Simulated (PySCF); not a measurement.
# CH2F2 (difluoromethane) at 6 levels

Wanted: a comparison of 6 runs (MP2/STO-3G, BCCD(T)/STO-3G, CCSDT(Q)/STO-3G, QCISD(T)/STO-3G, CCSD(T)/STO-3G, UCCSD(T)/STO-3G) of CH2F2 (difluoromethane). The job is set up through a Python script.

The results are computed with PySCF 2.14.0.

8 further runs of the same task are left out: 1 that didn't finish, 7 set aside as unsound or not needed.

**Experimental background.**

Difluoromethane is a near-prolate asymmetric top, and its rotational constants are A = 1.639, B = 0.354 and C = 0.309 cm⁻¹ [4]. Compiled values of the gas-phase electric dipole moment are 1.97 D [8], 1.978 D [9] and 6.54 × 10⁻³⁰ C m [7]; the last is an older value and, once converted, slightly below the other two.

Three ground-state vibrational wavenumbers come from an older compilation: 1508 cm⁻¹ for the CH₂ deformation ν₂, 1079 cm⁻¹ for the C–F stretch ν₃ and 532 cm⁻¹ for the CF₂ deformation ν₄ [12]. The ν₃ value is unusual, since this fundamental is normally placed near 1110 cm⁻¹.

The standard enthalpy of formation of the gas is given as −452.2 kJ/mol [5] and −452.3 kJ/mol [6]. An older compiled value, −106.3 kcal/mol [2], is less negative by about 7 kJ/mol. The atomization enthalpy of 420.1 kcal/mol [2] probably rests on that older value and would then be slightly too low. A static calculation leaves out the zero-point energy, roughly 20 kcal/mol, and so gives a larger atomization energy than the measured enthalpy.

The first ionisation energy is 12.71 eV [10]. Dissociative photoionization to CHF₂⁺ and a hydrogen atom has a 0 K onset of 13.060 ± 0.015 eV [1]. The C 1s binding energy, from X-ray photoelectron spectroscopy of the gas, is 296.4 ± 0.2 eV [3].

In the vacuum-ultraviolet absorption spectrum, the first band is centred on 9.28 eV, a value quoted from earlier work that compared absorption with fluorescence [11]. The second band, recorded with synchrotron radiation on commercial gas at room temperature, is most intense at 10.285 eV, above its apparent onset; it is assigned to a Rydberg state with n = 3, whereas the first band is described as largely valence in character [11]. In a reanalysed earlier spectrum, a peak at 11.732 eV is assigned, with the help of a calculation, to the 3¹B₁ valence state, which accounts for some of the peaks in the third band but not for its whole range [11]. The most intense band of the spectrum, also from earlier data, is about 2 eV wide with a broad maximum near 15.7 eV; it overlaps the band before it and is held to contain both valence and Rydberg states, so the maximum is not the energy of a single transition [11].

Sources

[1] a printed reference work, on dissociative photoionization thermochemistry of fluorinated ethenes
[2] a printed reference work, on atomization energies and formation heats of organic molecules
[3] a printed reference work, on core-level binding energies of small gas molecules
[4] a printed reference work, on rotational constants, vibrational frequencies and rotation barriers of molecules
[5] a printed reference work, on standard thermodynamic properties of carbon compounds
[6] a printed reference work, on standard thermodynamic properties of chemical substances
[7] a printed reference work, on molecular polarisabilities and hyperpolarisabilities of small molecules
[8] a printed reference work, on gas-phase electric dipole moments of small molecules
[9] a printed reference work, on electric dipole moments of small molecules
[10] a printed reference work, on gas-phase proton affinities and ionisation energies
[11] "The valence and Rydberg states of difluoromethane: A combined experimental vacuum ultraviolet spectrum absorption and theoretical study by ab initio configuration interaction and density functional computations" (2023, arXiv:2307.13354)
[12] a printed reference work, on photoelectron spectra of fluoromethanes and halogenated ethane

This is context; the session makes no direct comparison.

## (1) The system as given

The species is CH2F2 (5 atoms), meant as a singlet with charge 0. SMILES: `FCF`. The F1–C2 distance was set to 2.433 Å, away from the relaxed value. At this shape a bond of the SMILES string is far longer than usual.

Bond lengths: C2–F3 1.351 Å, C2–H4 1.093 Å, C2–H5 1.094 Å. Angles: F3–C2–H4 108.8°, F3–C2–H5 108.8°, H4–C2–H5 113.0°.

## (2) The energy at MP2/STO-3G (run 1)

calc.py reads:

```python
from pyscf import gto, scf, mp

mol = gto.M(
    atom=[
    ('F', (-1.940022, 0.357680, 1.322782)),
    ('C', (0.010100, -0.016900, -0.082300)),
    ('F', (1.090500, -0.179200, 0.713200)),
    ('H', (-0.142700, -0.932900, -0.659500)),
    ('H', (0.165300, 0.864200, -0.711100)),
],
    verbose=4,
    charge=0,
    basis='sto-3g',
    max_memory=1860,
)

calc0 = scf.RHF(mol)
calc0.conv_tol = 1e-10
calc0.kernel()
if not calc0.converged:
    calc0 = calc0.newton().run(calc0.mo_coeff, calc0.mo_occ)

pt = mp.MP2(calc0, frozen=3).run()
e_tot = pt.e_tot
print(f'total energy: {e_tot:.8f} hartree')
```

Launch:

```
OMP_NUM_THREADS=1 python calc.py
```

Standard output:

```text
PySCF version 2.14.0

[... 65 lines left out ...]
converged SCF energy = -234.327865812175
[... 1 line left out ...]
******** <class 'pyscf.mp.mp2.RMP2'> ********
nocc = 10, nmo = 14
frozen orbitals 3
E(RMP2) = -234.518163615209  E_corr = -0.190297803034512
E(SCS-RMP2) = -234.545423960231  E_corr = -0.217558148055943
E_corr(same-spin) = -0.0124606333678518
E_corr(oppo-spin) = -0.17783716966666
total energy: -234.51816362 hartree
```

Run time: 1.1 s. Hardware: 1 thread of Intel Xeon Platinum 8488C (Sapphire Rapids), shared host; peak memory 0.12 GiB.

## (3) The energy at BCCD(T)/STO-3G (run 2)

start.xyz reads:

```xyz
5
CH2F2
F     -1.940022     0.357680     1.322782
C      0.010100    -0.016900    -0.082300
F      1.090500    -0.179200     0.713200
H     -0.142700    -0.932900    -0.659500
H      0.165300     0.864200    -0.711100
```

calc.py reads:

```python
from pyscf import gto, scf, cc
from pyscf.cc.bccd import bccd_kernel_

system = gto.Mole()
system.atom = 'start.xyz'
system.charge = 0
system.max_memory = 1860
system.verbose = 3
system.basis = 'sto-3g'
system.build()

calc0 = scf.RHF(system)
calc0.conv_tol = 1e-10
calc0.kernel()
if not calc0.converged:
    calc0 = calc0.newton().run(calc0.mo_coeff, calc0.mo_occ)

mycc = cc.CCSD(calc0, frozen=3).run()
mycc = bccd_kernel_(mycc, diis=True)
e_t = mycc.ccsd_t()
etot = mycc.e_tot + e_t
print('E(%s) = %.9f' % ('BCCD(T)', etot))
```

Launch:

```
OMP_NUM_THREADS=1 python calc.py
```

Standard output:

```text
converged SCF energy = -234.327865812175
E(CCSD) = -234.5983158837458  E_corr = -0.2704500715709497
BCCD loop starts.

[... 28 lines left out ...]
CCSD converged
[... 26 lines left out ...]
CCSD converged
[... 21 lines left out ...]
CCSD converged
[... 21 lines left out ...]
CCSD converged
[... 3 lines left out ...]
E(BCCD(T)) = -234.608146819
```

Run time: 1.8 s. Hardware: 1 thread of Intel Xeon Platinum 8488C (Sapphire Rapids), shared host; peak memory 0.1 GiB.

Runs 3 to 5 aren't shown in full; the table further down has their settings and results.

## (4) The energy at UCCSD(T)/STO-3G (run 6)

job.py reads:

```python
from pyscf import gto, scf, cc

system = gto.Mole()
system.atom = [
    ('F', (-1.940022, 0.357680, 1.322782)),
    ('C', (0.010100, -0.016900, -0.082300)),
    ('F', (1.090500, -0.179200, 0.713200)),
    ('H', (-0.142700, -0.932900, -0.659500)),
    ('H', (0.165300, 0.864200, -0.711100)),
]
system.charge = 0
system.max_memory = 1860
system.verbose = 4
system.basis = 'sto-3g'
system.build()

hf = scf.UHF(system)
hf.conv_tol = 1e-10
hf.kernel()
if not hf.converged:
    hf = hf.newton().run(hf.mo_coeff, hf.mo_occ)
for _ in range(3):
    mo, _, stable, _ = hf.stability(return_status=True)
    if stable:
        break
    hf.kernel(hf.make_rdm1(mo, hf.mo_occ))

mycc = cc.CCSD(hf, frozen=3)
mycc.kernel()
e_t = mycc.ccsd_t()
e_final = mycc.e_tot + e_t
print('E = %.10f Eh' % e_final)
```

Launch:

```
OMP_NUM_THREADS=1 python job.py
```

Standard output:

```text
PySCF version 2.14.0

[... 141 lines left out ...]
converged SCF energy = -234.327865812281  <S^2> = 1.2130496e-08  2S+1 = 1
[... 84 lines left out ...]
converged SCF energy = -234.517834137447  <S^2> = 0.97412203  2S+1 = 2.212801
[... 14 lines left out ...]
Init t2, MP2 energy = -0.0571082512497436
[... 44 lines left out ...]
UCCSD converged
[... 2 lines left out ...]
E = -234.6031968684 Eh
```

Wall time 1.4 s (1 thread of Intel Xeon Platinum 8488C (Sapphire Rapids), shared host); peak memory 0.12 GiB.

## (5) Overview of the runs

```csv
run,level,follow instability,energy (Eh),dipole moment (D) of the reference,HOMO energy (eV),LUMO energy (eV),wall time
1,MP2/STO-3G,–,-234.518164,1.91,-6.55,2.82,1.1 s
2,BCCD(T)/STO-3G,–,-234.608147,–,–,–,1.8 s
3,CCSDT(Q)/STO-3G,–,-234.607953,1.91,-6.55,2.82,5.1 s
4,QCISD(T)/STO-3G,–,-234.608226,1.91,-6.55,2.82,1.1 s
5,CCSD(T)/STO-3G,–,-234.608468,1.91,-6.55,2.82,1.1 s
6,UCCSD(T)/STO-3G,yes,-234.603197,0.90,-9.46,7.59,1.4 s
```

## (6) Results

| quantity | value |
| --- | --- |
| run 6: total energy | -234.60320 Eh |
| run 6: dipole moment (Hartree–Fock density) | 0.90 D |
| run 6: HOMO energy (Hartree–Fock orbitals) | -9.46 eV |
| run 6: LUMO energy (Hartree–Fock orbitals) | 7.59 eV |
| run 6: HOMO–LUMO gap (Hartree–Fock orbitals) | 17.05 eV |
| run 6: correlation energy (3 core orbitals frozen) | -85.4 mEh |
| run 6: (T) correction | -2.63 mEh |
| run 6: ⟨S²⟩ of the reference determinant | 0.974 |
| run 6: T1 diagnostic | 0.021 |

What this shows: In runs 1, 2, 3, 4, 5, 6 the basis is minimal, so the values are rough. Spin contamination of the reference: run 6 ⟨S²⟩ = 0.97. Where it is this large, the reference is a mixture of spin states, and values that rest on it are in doubt. All runs together took 12 s, the longest 5.1 s.
